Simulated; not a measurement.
**InP (F-43m): calculation of the dielectric tensor and Born charges in Python**

How polarisable is InP (F-43m), and how large are its Born charges? Aim: a calculation of the dielectric tensor and Born charges, for InP (F-43m), run from a script.

The COD entry's cell or inner coordinates are ideal or old and differ from later refinements, so a difference from it is no clean test against experiment.

Computed with an electronic-structure code through its Python package. Level of theory: DFT LDA, plane waves, PAW.

**The experiment to reproduce.**

From a printed reference work, textbook, for a bulk crystal of InP at 300 K: high-frequency dielectric constant 9.61.

From a printed reference work, data compilation, for a bulk crystal of InP at 1.6 K: band gap 1.4236 eV (direct).

The runs below are set against these values where they give the same quantity.

## 1. The structure

Symmetry: F-43m, No. 216, cubic system. The conventional cell has a = 5.861 Å, b = 5.861 Å, c = 5.861 Å, α = 90.00°, β = 90.00°, γ = 90.00°. Around In (site symmetry -43m) lie 4 P at 2.54 Å. P (site symmetry -43m) is surrounded by 4 In at 2.54 Å.

Input file inp.cif:

```cif
data_InP
_cell_length_a 4.144353
_cell_length_b 4.144353
_cell_length_c 4.144353
_cell_angle_alpha 60.00000
_cell_angle_beta 60.00000
_cell_angle_gamma 60.00000
_symmetry_space_group_name_H-M 'P 1'
_symmetry_Int_Tables_number 1
loop_
_symmetry_equiv_pos_as_xyz
'x, y, z'
loop_
_atom_site_label
_atom_site_type_symbol
_atom_site_fract_x
_atom_site_fract_y
_atom_site_fract_z
In1 In    0.000000    0.000000    0.000000
P2 P    0.250000    0.250000    0.250000
```

## 2. The code

inp.py reads:

```python
import warnings

import dft as az
from ase.io import read
import numpy as np

warnings.simplefilter('ignore', az.DeckWarning)

atoms = read('inp.cif')
xtal = az.Crystal.from_ase(atoms)

model = xtal.calculation()
model = model.kpoints(6)
model = model.basis(450)
model = model.functional('LDA').occupations('fixed')
model = model.dielectric()
done = model.run(threads=1)
response = done.dielectric
eps = np.asarray(response.eps_inf)

print(f'mean eps_inf {np.trace(eps) / 3:.3f}, fraction of exact exchange 1/eps = {3 / np.trace(eps):.3f}')
print(np.array2string(eps, precision=3, suppress_small=True))
for index, (site, z) in enumerate(zip(done.lattice.sites, response.zstar_e)):
    print('Born charge tensor of', site.symbol, index)
    print(np.round(z, 3) + 0.0)
print(f'charge neutrality missed by {response.zstar_sum_residual_pre_e:.4f} e before the sum rule')
```

## 3. Launch

On the command line:

```sh
> python inp.py
```

Log:

```text
mean eps_inf 11.996, fraction of exact exchange 1/eps = 0.083
[[11.996  0.     0.   ]
 [ 0.    11.996 -0.   ]
 [ 0.     0.    11.996]]
Born charge tensor of In 0
[[2.49 0.   0.  ]
 [0.   2.49 0.  ]
 [0.   0.   2.49]]
Born charge tensor of P 1
[[-2.49  0.    0.  ]
 [ 0.   -2.49  0.  ]
 [ 0.    0.   -2.49]]
charge neutrality missed by 0.0001 e before the sum rule
```

Run time: 20 s. Hardware: 1 thread of Arm Neoverse V2, shared host; peak memory 0.54 GiB.

## 4. Size and end state of the run

The report of the run holds:

| item | value |
| --- | --- |
| SCF cycles in all | 12 |
| k-points solved | 32 |
| plane waves | 1067 |
| bands | 13 |
| valence electrons | 18 |
| free energy (eV) | -6183.53553 |
| Fermi level (eV) | 6.749 |
| lowest empty less highest filled level on the mesh, by band count (eV) | 0.478 |

## 5. Dielectric tensor and Born charges

Electronic dielectric tensor:

```
11.996  0.000  0.000
 0.000 11.996  0.000
 0.000  0.000 11.996
```

| atom | Z*xx | Z*yy | Z*zz |
| --- | --- | --- | --- |
| In1 | 2.490 | 2.490 | 2.490 |
| P2 | -2.490 | -2.490 | -2.490 |

## 6. What came out

| quantity | value |
| --- | --- |
| free energy | -6183.5355 eV (-3091.7678 eV/atom) |
| gap on the mesh | 0.48 eV |
| electronic dielectric constant | 12.00 |
| largest mean Born charge | +2.49 e on In |

What this shows: The mean electronic dielectric constant of 12.00 means a refractive index near 3.46 below the gap, the same along all axes. The ions' share of the static constant isn't in it. Against the measured high-frequency dielectric constant of InP, 9.61 (300 K; a printed reference work, textbook), the calculated 12.00 is off by +24.8 %. On the mesh the gap is 0.48 eV; the true edges may lie between its points. A measured gap of InP is 1.4236 eV (direct; 1.6 K; a printed reference work, data compilation); the calculated 0.48 eV misses it by -66.4 %. Semilocal functionals underestimate gaps, which is the main cause of such a shortfall; excitons and temperature, left out, lower measured gaps and so can't explain it. Notes:
- The Fermi level of a run with fixed occupations marks the highest occupied state on its mesh, not mid-gap.
- Of the deposited cell: the entry's cell lengths or inner coordinates differ somewhat from later room-temperature determinations.
- Pressure is positive in compression.
- This is the electronic (clamped-ion) response; a semilocal gap that is too small tends to raise it. The typed mesh is that of the SCF; the response is solved on denser meshes that the run picks.
